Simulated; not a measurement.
# HNO₂: up Jacob's ladder to CCSD(T)

Aim: compute HNO₂ with functionals from several rungs and with coupled cluster, and see how far each lands from CCSD(T) at the basis-set limit for the atomisation energy.

The runs use an electronic-structure code, Gaussian basis; functionals in def2-TZVPP, the program's frozen cores in correlated methods.

Plan: PBE-D4, r2SCAN-D4, PBE0-D4, B3LYP-D4, ωB97X-V, ωB97M-V, B2PLYP; CCSD(T)/def2-TZVPP; CCSD(T)/def2-QZVPP; extrapolation to the limit.

**1. Structure used throughout**

All runs share one geometry, relaxed beforehand with PBE0-D4 in a triple-zeta def2 set.

4 atoms, charge 0, spin multiplicity 1.

Atoms are counted from 1 here; the program's logs count them from 0.

Bond lengths: O1–N2 1.162 Å, N2–O3 1.397 Å, O3–H4 0.967 Å. Angles: O1–N2–O3 111.2°, N2–O3–H4 102.9°.

**2. PBE-D4 (GGA)**

Input file in.yaml:

```yaml
crystal:
  periodic: [false, false, false]
  atoms:
    - {symbol: O, position_ang: [-1.234394, 0.707822, -0.462949]}
    - {symbol: N, position_ang: [-0.389366, -0.088069, -0.511303]}
    - {symbol: O, position_ang: [0.491251, 0.043380, 0.565626]}
    - {symbol: H, position_ang: [1.132509, -0.663132, 0.408627]}
basis:
  gaussian: {orbitals: def2-TZVPP}
hamiltonian: {xc: pbe, dispersion: d4}
output: {forces: true, orbitals: {seedname: orbitals}}
```

Launch:

```
$ dft run in.yaml --threads 2 --pin off --events-out ev --progress --plain --max-ram 20480MiB --backend cpu
```

After this run come: r2SCAN-D4 (meta-GGA); PBE0-D4 (hybrid); B3LYP-D4 (hybrid); ωB97X-V (range-separated); ωB97M-V (range-separated); B2PLYP (double hybrid); CCSD(T) in def2-TZVPP; CCSD(T) in def2-QZVPP.

**Question.** What will the summary of the whole plan be? Wanted: atomisation energy, CCSD(T)/CBS; farthest; mean size of error, hybrid; mean size of error, range-separated; gap, smallest and largest; T1 diagnostic; triples share of the correlation energy.

As calculated:

| quantity | value |
| --- | --- |
| atomisation energy, CCSD(T)/CBS | 1299.6 kJ/mol |
| functionals within 6.5 kJ/mol (0.5 %) | B2PLYP |
| farthest | PBE-D4 (+145.5 kJ/mol) |
| mean size of error, hybrid | 10.5 kJ/mol |
| mean size of error, range-separated | 19.5 kJ/mol |
| gap, smallest and largest | 3.14 eV (PBE-D4), 11.08 eV (ωB97X-V) |
| T1 diagnostic | 0.0204 |
| triples share of the correlation energy | 4.5 % |

PBE-D4 is off by +145.5 kJ/mol. Double hybrids carry the basis error of their MP2 part in triple zeta, and no dispersion term here, so their miss is partly the set-up's. The reference freezes the cores and leaves out relativity and excitations past (T), so misses under about 6.5 kJ/mol can't be ranked. Hartree-Fock recovers 41 % of the binding; the rest is correlation. Orbital gaps span 3.1 to 11.1 eV; exact exchange widens them. The T1 diagnostic, 0.020, is a little above the customary 0.02. The restricted reference is unstable towards a spin-broken one.

**Sources of the measured values.**

Nitrous acid has planar trans and cis conformers, which need separate calculations. For the ideal gas at 0 K, a reference work gives formation enthalpies from the elements of $-17.37 \pm 0.32$ kcal/mol (trans) and $-16.85 \pm 0.32$ kcal/mol (cis) [1]. Another compilation gives $-78.66$ and $-76.57$ kJ/mol, respectively, for the gas [2]; these fit room temperature rather than 0 K, since the thermal shift makes the formation enthalpy more negative by roughly 6 kJ/mol. Both place trans lower, by $0.52$ kcal/mol [1] and $2.09$ kJ/mol [2]. Zero-point energy makes the 0 K formation enthalpies less negative than static reaction energies, by roughly 5 kcal/mol. The total dipole moment of the gas-phase cis conformer is compiled as $1.423$ D [4].

Infrared spectra were taken at 11 K in solid argon, on material sublimed from electron-irradiated ice and redeposited with the argon; both conformers were identified by comparison with literature band positions [3]. The trans lines include the O–H stretch at $3568.4$ cm$^{-1}$, the N=O stretch at $1688.1$ cm$^{-1}$ and, as the lower member of a close pair, the N–O–H bend at $1263.8$ cm$^{-1}$ [3]. For cis, the N=O stretch lies at $1632.8$ cm$^{-1}$ and the N–O stretch at $850.2$ cm$^{-1}$ [3]. These are anharmonic fundamentals of a molecule held in a matrix. A harmonic calculation should place the O–H stretch higher, by roughly 200 cm$^{-1}$, mostly through anharmonicity, with a smaller contribution from the lowering of this mode by argon.

Sources

[1] a printed reference work, on enthalpies of formation of small gas molecules
[2] a printed reference work, on thermochemical data and chemical exergy of inorganic compounds
[3] "VIZSLA -- Versatile Ice Zigzag Sublimation Setup for Laboratory Astrochemistry" (2021, arXiv:2107.00445)
[4] a printed reference work, on electric dipole moments of small molecules

Time and hardware: 9 of the runs behind this (inputs of 4 atoms) took 0.56 to 2.2 s of wall time each (median 1 s), on 2 threads of AMD EPYC 7R13, plus one NVIDIA H100 GPU for one of the runs. For example: PBE0-D4/def2-TZVPP single point, 0.56 s on 2 threads; PBE-D4/def2-TZVPP single point, 0.6 s on 2 threads; r2SCAN-D4/def2-TZVPP single point, 1 s on 2 threads; wB97X-V/def2-TZVPP single point, 1.2 s on 2 threads; CCSD(T)/def2-QZVPP single point, 1.9 s on one NVIDIA H100 GPU, with 2 threads; CCSD(T)/def2-TZVPP single point, 2.2 s on 2 threads. This isn't a like-for-like benchmark. The hosts and some GPUs were shared, so the times are rough. The program was a development build.
